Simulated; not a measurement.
# Ga2O3: symmetry broken, then relaxed, part 4 of 4

This session takes Ga2O3 and sets out to disturb the structure and relax it again.

DFT LDA, scalar-relativistic, plane waves, PAW. Earlier steps stand in the parts before.

### 7 A further run, with the input changed

The input, input.yaml:

```yaml
crystal:
  lattice:
    - [2.4749531537, 1.4289265839, 4.434949116]
    - [-2.4748909245, 1.4289314899, 4.4349128105]
    - [3.53634e-05, -2.8577718861, 4.4349031961]
  atoms:
    - { symbol: Ga, position: [0.3557648702, 0.3557606306, 0.3557570177] }
    - { symbol: Ga, position: [0.1442346569, 0.1442356805, 0.1442371195] }
    - { symbol: Ga, position: [0.6442324449, 0.6442355366, 0.6442381625] }
    - { symbol: Ga, position: [0.8557643263, 0.8557593603, 0.8557586677] }
    - { symbol: O, position: [0.5528001021, 0.9472110246, 0.2499990181] }
    - { symbol: O, position: [0.2500000166, 0.5527862594, 0.9472175323] }
    - { symbol: O, position: [0.9472028021, 0.2499984553, 0.5527953531] }
    - { symbol: O, position: [0.4472025927, 0.0527932736, 0.7499986753] }
    - { symbol: O, position: [0.7499981579, 0.4472188126, 0.0527877769] }
    - { symbol: O, position: [0.0528000301, 0.7500009664, 0.4472106769] }
basis:
  ecutwfc: 420
kpoints:
  mp_grid: { grid: [6, 5, 7] }
hamiltonian:
  xc: lda
scf:
  occupations: { method: gaussian, width: 0.05 }
  max_iter: 80
output:
  forces: true
  eigenvalues: true
  stress: true
```

The run is started by

```bash
dft run input.yaml --threads 2 --pin off --max-ram 5120MiB --backend cpu --events-out ev --progress --plain --runs-dir out
```

Log (excerpt; [...] marks lines left out):

```text
Warning: the atoms were moved onto the symmetric positions of the space group found under crystal.symmetry.tolerance 1.0e-5 (fractional; no operation is sought that the atoms, as they stand in a round, miss by more than twice it, and no atom is moved by as much as it), and the run uses [...]
Warning: 8 symmetry operations that the atoms keep within the bar at which the run's group was sought (crystal.symmetry.tolerance 1.0e-5, or twice it) were not taken beside the 4 unitary ones that the detection took (of a slab, those that keep its plane). If the more symmetric cell is [...]
Warning: crystal.symmetry: narrowed to the stabiliser of the k-point mesh — unitary ops 4 → 2; excluded 2 operations that carry a point of the 6×5×7 mesh (shift [0, 0, 0]) off the mesh (the run samples exactly the mesh kpoints.mp_grid names, as under crystal.symmetry.detect: false, and [...]
Warning: RAYON_NUM_THREADS=2 ignored (pool sized by the plan → 2); use --threads N
[...]
SCF converged after 7 iterations
Free energy (F): -18163.895953 eV
[...]
E sigma→0 (E₀):  -18163.895953 eV
Fermi energy:    10.743023 eV
[...]
--- Forces (eV/Å), atoms counted from 1 ---
  atom   1  Ga    -0.00006822     0.00005231     0.00016807
  atom   2  Ga    -0.00000180     0.00011265    -0.00025682
  atom   3  Ga     0.00006822    -0.00005231    -0.00016807
  atom   4  Ga     0.00000180    -0.00011265     0.00025682
  atom   5  O     -0.00024992    -0.00006251    -0.00022058
  atom   6  O     -0.00010381     0.00015680    -0.00004369
  atom   7  O      0.00012058     0.00025261     0.00024090
  atom   8  O      0.00024992     0.00006251     0.00022058
[...]
--- Stress (GPa, compression-positive) ---
        0.016397      -0.000379      -0.000959
       -0.000379       0.016313      -0.000706
       -0.000959      -0.000706       0.030097
  P = ⅓ Tr σ = 0.0209 GPa (0.209 kbar)
--- Band table (eV; the first three rows and the last of 106) ---
[...]
```

It took 9.4 s on 2 threads of Intel Xeon Platinum 8488C (Sapphire Rapids), shared host; peak memory 0.68 GiB.

### 8 Checking the result

This run ends as converged, with warnings (near symmetry operations not taken, structure snapped to symmetry, symmetry narrowed by mesh). Its log warns: «the atoms were moved onto the symmetric positions of the space group found under crystal.symmetry.tolerance 1.0e-5 (fractional; no operation is sought that the atoms ...»

Look at the input: kpoints.mp_grid.grid is [6, 5, 7]. The risk: uneven k-mesh. No harm here: the energy lies within 1 meV an atom of the sound run's.

To undo it: set kpoints.mp_grid.grid to [6, 6, 6].

| run | ending | energy change | pressure (GPa) | gap (eV) | force (eV/Å) | cycles | time |
| --- | --- | --- | --- | --- | --- | --- | --- |
| step 6 | converged | 0 | 0.0 | 3.04 | 0.00 | - | 1.8 min |
| altered | converged | 0.0 meV/atom | 0.0 | 3.04 | 0.00 | 7 | 9.4 s |

Changing the k-point mesh hardly moves the energy: 0.0 meV/atom.

### 9 Summary of results

The summary covers parts 1 to 4. Changes of volume or cell count from the first structure of part 1.

```
                                                                                               quantity                                                                                             value
                                                                                cost of the disturbance                                                                                     81.3 meV/atom
                                                              end of the relaxation, from the reference                                                                                     +0.0 meV/atom
                                                                                      final space group                                                           R-3c (tolerance 0.05 Å; reference R-3c)
                                                                                          volume change                                                                                           -0.01 %
step 5, run with starting moments, symmetry.detect false, xc rpbe, spin_polarized true (against step 4)  converged; the pressure goes from 5.5 to 26.7 GPa; the gap on the mesh goes from 2.96 to 3.12 eV
                                               step 7, run with mp_grid.grid [6, 5, 7] (against step 6)                                                                           converged, 7 SCF cycles
```

The relaxation returns to the undisturbed structure, within 1.5 meV/atom: a sign of a true local minimum against this disturbance. Measured lattice constant a of Ga2O3: 4.982 Å (a printed reference work, monograph). This calculation gives 4.950 Å (-0.6 %). That is the cell relaxed with LDA. A measured lattice constant c of Ga2O3 is 13.433 Å (a printed reference work, monograph); the calculated 13.305 Å misses it by -1.0 %. The calculation is for a static lattice.
